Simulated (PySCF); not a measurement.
# wB97X-V/STO-6G run of SiF2 (SMILES F[Si]F)

Aim: the vertical ionisation energy of SiF2 at wB97X-V/STO-6G, from 2 runs. The job is set up through a Python script.

Program for the calculation: PySCF 2.14.0.

8 further runs of the same task are left out: 8 set aside as unsound or not needed.

**What is known from experiment.**

The species is the free difluorosilylene molecule, with a singlet ground state, X ¹A₁. All values are taken from reference works.

Geometry offers the most direct comparison. Microwave spectroscopy gives an equilibrium Si–F distance of 1.590 Å and an equilibrium F–Si–F angle of 100.8° [5], which correspond to the minimum of a calculated potential surface. The effective r₀ angle is 101.0° [4]. The rotational constants A₀ = 1.021, B₀ = 0.294 and C₀ = 0.228 cm⁻¹ [4] belong to the ground vibrational level, so constants computed from a static geometry differ from them by vibrational averaging.

For the gas, the symmetric stretch is given as 853 cm⁻¹ and the bend as 344 cm⁻¹ [3]. A second compilation puts the bend at 345 cm⁻¹, listed with matrix data but possibly from gas-phase work, and the symmetric and antisymmetric stretches of the matrix-isolated molecule at 851.5 and 864.6 cm⁻¹ [2]. These are observed fundamentals. Harmonic frequencies should lie above them, by roughly 10 cm⁻¹ for the stretches and less for the bend. The matrix values also contain a shift due to the host, which a calculation on the free molecule leaves out.

The electric dipole moment of the singlet is 1.23 ± 0.02 D [1].

Two excited states have r₀ structures from electronic spectroscopy. The triplet ³B₁ has a bond length of 1.586 Å and an angle of 113.1°, and the singlet ¹B₁ has 1.601 Å and 115.9° [3]. The origin T₀₀ of the triplet lies 26319.478 cm⁻¹ above the ground state [3]. It connects the lowest vibrational levels of the two states, so its counterpart is the adiabatic energy difference corrected for the change in zero-point energy, not the vertical excitation energy. The singlet A ¹B₁ is excited from the ground state at 225 nm in laser-induced fluorescence on fluorine-containing plasmas [6]. That wavelength marks a vibronic transition and is likewise no measure of the vertical energy.

The enthalpy of formation is much less settled. The values for the gas are −638 ± 6 kJ/mol at 298 K [9], −619 ± 17 kJ/mol from tensimetric work [7], −587.85 kJ/mol [8] and −582 kJ/mol from transpiration measurements [7]. The first two agree within their uncertainties. The last two are older values and carry less weight. With 56 kJ/mol between the extremes, the set can expose a gross error in a computed enthalpy but cannot rank good methods.

The first ionisation energy of 11.29 ± 0.1 eV, from retarding-potential-difference electron impact [10], is an old threshold. Later values are lower, near 10.8 eV, and it is a poor target for calculation.

Sources

[1] a printed reference work, on gas-phase electric dipole moments of inorganic molecules
[2] a printed reference work, on vibrational frequencies of triatomic metal halides
[3] a printed reference work, on spectroscopy of triatomic heavy carbene analogs
[4] a printed reference work, on rotational constants and geometry of small molecules
[5] a printed reference work, on gas-phase molecular structures of inorganic molecules
[6] a printed reference work, on laser-induced fluorescence detection of plasma species
[7] a printed reference work, on structures and heats of formation of silylenes
[8] a printed reference work, on thermochemical and exergy tables of inorganic chemicals
[9] a printed reference work, on enthalpies of formation of free radicals
[10] a printed reference work, on ionization and appearance potentials of silicon compounds

The runs below aren't set against these values.

**1. The molecule**

SiF2 has 3 atoms, charge 0, and is taken as a singlet. As SMILES, `F[Si]F`. The shape is that of a PBE0-D4/def2-TZVP optimisation.

Bond lengths: F1–Si2 1.602 Å, Si2–F3 1.602 Å. Angles: F1–Si2–F3 100.6°.

**2. The energy at wB97X-V/STO-6G**

run.py

```python
# F[Si]F
from pyscf import gto, dft

mol = gto.Mole()
mol.atom = [
    ('F', (0.166300, 1.246800, 0.229400)),
    ('Si', (-0.594900, -0.046400, -0.330100)),
    ('F', (0.428600, -1.200400, 0.100700)),
]
mol.basis = 'sto-6g'
mol.max_memory = 1860
mol.charge = 0
mol.verbose = 4
mol.build()

ks = dft.RKS(mol, xc='wb97x-v')
ks.nlcgrids.level = 1
ks.grids.level = 5
ks.conv_tol = 1e-10
ks.kernel()
if not ks.converged:
    ks = ks.newton().run(ks.mo_coeff, ks.mo_occ)

e_final = ks.e_tot
print('E = %.10f Eh' % e_final)
```

The run is started by

```console
$ OMP_NUM_THREADS=1 python run.py
```

The program printed:

```text
PySCF version 2.14.0

[INPUT] num. atoms = 3
[INPUT] num. electrons = 32
[INPUT] charge = 0
[INPUT] spin (= nelec alpha-beta = 2S) = 0
[INPUT] symmetry False subgroup None
[INPUT] Mole.unit = angstrom
[INPUT] Symbol           X                Y                Z      unit          X                Y                Z       unit  Magmom
[INPUT]  1 F      0.166300000000   1.246800000000   0.229400000000 AA    0.314261454515   2.356110532108   0.433503172975 Bohr   0.0
[INPUT]  2 Si    -0.594900000000  -0.046400000000  -0.330100000000 AA   -1.124198071504  -0.087683292180  -0.623798593719 Bohr   0.0
[INPUT]  3 F      0.428600000000  -1.200400000000   0.100700000000 AA    0.809936616989  -2.268427239928   0.190295420744 Bohr   0.0

nuclear repulsion = 100.658413652761
number of shells = 11
number of NR pGTOs = 114
number of NR cGTOs = 19
basis = sto-6g
ecp = {}

******** <class 'pyscf.dft.rks.RKS'> ********
method = RKS
initial guess = minao
damping factor = 0
level_shift factor = 0
DIIS = <class 'pyscf.scf.diis.CDIIS'>
diis_start_cycle = 1
diis_space = 8
diis_damp = 0
SCF conv_tol = 1e-10
SCF conv_tol_grad = None
SCF max_cycles = 50
direct_scf = True
direct_scf_tol = 1e-13
XC library pyscf.dft.libxc version 7.0.0
    S. Lehtola, C. Steigemann, M. J.T. Oliveira, and M. A.L. Marques.,  SoftwareX 7, 1–5 (2018)
XC functionals = wb97x-v
    N. Mardirossian and M. Head-Gordon.,  Phys. Chem. Chem. Phys. 16, 9904-9924 (2014)
radial grids:
    Treutler-Ahlrichs [JCP 102, 346 (1995); DOI:10.1063/1.469408] (M4) radial grids

becke partition: Becke, JCP 88, 2547 (1988); DOI:10.1063/1.454033
pruning grids: <function nwchem_prune>
grids dens level: 5
symmetrized grids: False
atomic radii adjust function: <function treutler_atomic_radii_adjust>
** Following is NLC and NLC Grids **
NLC functional = wb97x-v
radial grids:
    Treutler-Ahlrichs [JCP 102, 346 (1995); DOI:10.1063/1.469408] (M4) radial grids

becke partition: Becke, JCP 88, 2547 (1988); DOI:10.1063/1.454033
pruning grids: <function nwchem_prune>
grids dens level: 1
symmetrized grids: False
atomic radii adjust function: <function treutler_atomic_radii_adjust>
small_rho_cutoff = 0
Set gradient conv threshold to 1e-05
Initial guess from minao.
tot grids = 131312
tot grids = 17016
init E= -486.889872472911
  HOMO = -0.288558770451028  LUMO = 0.0150540204509726  gap/eV = 8.26172
cycle= 1 E= -486.852799992408  delta_E= 0.0371  |g|= 0.502  |ddm|= 2.11
  HOMO = -0.123418978527918  LUMO = 0.173344064498568  gap/eV = 8.07533
cycle= 2 E= -486.925975159464  delta_E= -0.0732  |g|= 0.422  |ddm|=  1.5
  HOMO = -0.208729033961847  LUMO = 0.192605832259244  gap/eV = 10.92088
cycle= 3 E= -486.988672138265  delta_E= -0.0627  |g|= 0.0129  |ddm|= 0.552
  HOMO = -0.211489401413819  LUMO = 0.200262591620398  gap/eV = 11.20434
cycle= 4 E= -486.988760097244  delta_E= -8.8e-05  |g|= 0.0018  |ddm|= 0.0283
  HOMO = -0.211075232280884  LUMO = 0.199433083466018  gap/eV = 11.17050
cycle= 5 E= -486.988763198719  delta_E= -3.1e-06  |g|= 0.000458  |ddm|= 0.00607
  HOMO = -0.21107697460285  LUMO = 0.199373894599868  gap/eV = 11.16894
cycle= 6 E= -486.988763392266  delta_E= -1.94e-07  |g|= 4.49e-05  |ddm|= 0.00182
  HOMO = -0.211074067345751  LUMO = 0.199360368823236  gap/eV = 11.16849
cycle= 7 E= -486.988763393879  delta_E= -1.61e-09  |g|= 1.28e-05  |ddm|= 0.000122
  HOMO = -0.211072245774399  LUMO = 0.199358994342058  gap/eV = 11.16840
cycle= 8 E= -486.988763394016  delta_E= -1.37e-10  |g|= 5.69e-06  |ddm|= 4.13e-05
  HOMO = -0.21107195230434  LUMO = 0.199358745059671  gap/eV = 11.16839
cycle= 9 E= -486.98876339403  delta_E= -1.42e-11  |g|= 5.76e-07  |ddm|= 1e-05
  HOMO = -0.211071847322174  LUMO = 0.19935853471926  gap/eV = 11.16838
Extra cycle  E= -486.988763394031  delta_E= -2.27e-13  |g|= 2.08e-07  |ddm|= 1.52e-06
converged SCF energy = -486.988763394031
E = -486.9887633940 Eh
```

Wall time 11 s (1 thread of Intel Xeon 6975P-C (Granite Rapids), shared host); peak memory 0.19 GiB.

**3. The doublet cation**

input.py

```python
from pyscf import gto, dft

molecule = gto.Mole()
molecule.atom = '''
F      0.314261     2.356111     0.433503
Si    -1.124198    -0.087683    -0.623799
F      0.809937    -2.268427     0.190295
'''
molecule.charge = 1
molecule.verbose = 3
molecule.unit = 'bohr'
molecule.max_memory = 1860
molecule.basis = 'sto-6g'
molecule.spin = 1
molecule.build()

mf = dft.UKS(molecule)
mf.xc = 'wb97x-v'
mf.nlcgrids.level = 1
mf.grids.level = 5
mf.conv_tol = 1e-10
mf.kernel()
if not mf.converged:
    mf = mf.newton().run(mf.mo_coeff, mf.mo_occ)

e_tot = mf.e_tot
print(f'total energy: {e_tot:.8f} hartree')
```

The run is started by

```console
$ OMP_NUM_THREADS=1 python input.py
```

The program printed:

```text
WARN: HOMO -0.288558773345855 >= LUMO -0.288558773345856

converged SCF energy = -486.726959683891  <S^2> = 0.75700827  2S+1 = 2.006996
total energy: -486.72695968 hartree
```

Wall time 14 s (1 thread of Intel Xeon 6975P-C (Granite Rapids), shared host); peak memory 0.2 GiB.

**4. What came out**

At wB97X-V/STO-6G:

| quantity | value |
| --- | --- |
| singlet SiF2: total energy | -486.98876 Eh |
| singlet SiF2: dipole moment | 0.31 D |
| singlet SiF2: HOMO energy | -5.74 eV |
| singlet SiF2: LUMO energy | 5.42 eV |
| singlet SiF2: HOMO–LUMO gap | 11.17 eV |
| doublet cation: total energy | -486.72696 Eh |
| doublet cation: HOMO energy (highest over α and β) | -16.89 eV |
| doublet cation: LUMO energy (lowest over α and β) | -8.46 eV |
| doublet cation: ⟨S²⟩ | 0.757 |
| vertical ionisation energy (to the doublet cation) | 7.124 eV |

In words: The vertical ionisation energy comes to 7.12 eV (164 kcal/mol). −ε(HOMO) before ionisation, 5.74 eV, is 1.38 eV below this ionisation energy. In a minimal basis such a difference can be off by several eV, whatever the method. Mulliken charges (doublet cation) run from -0.07 on F1 to +1.14 on Si2.
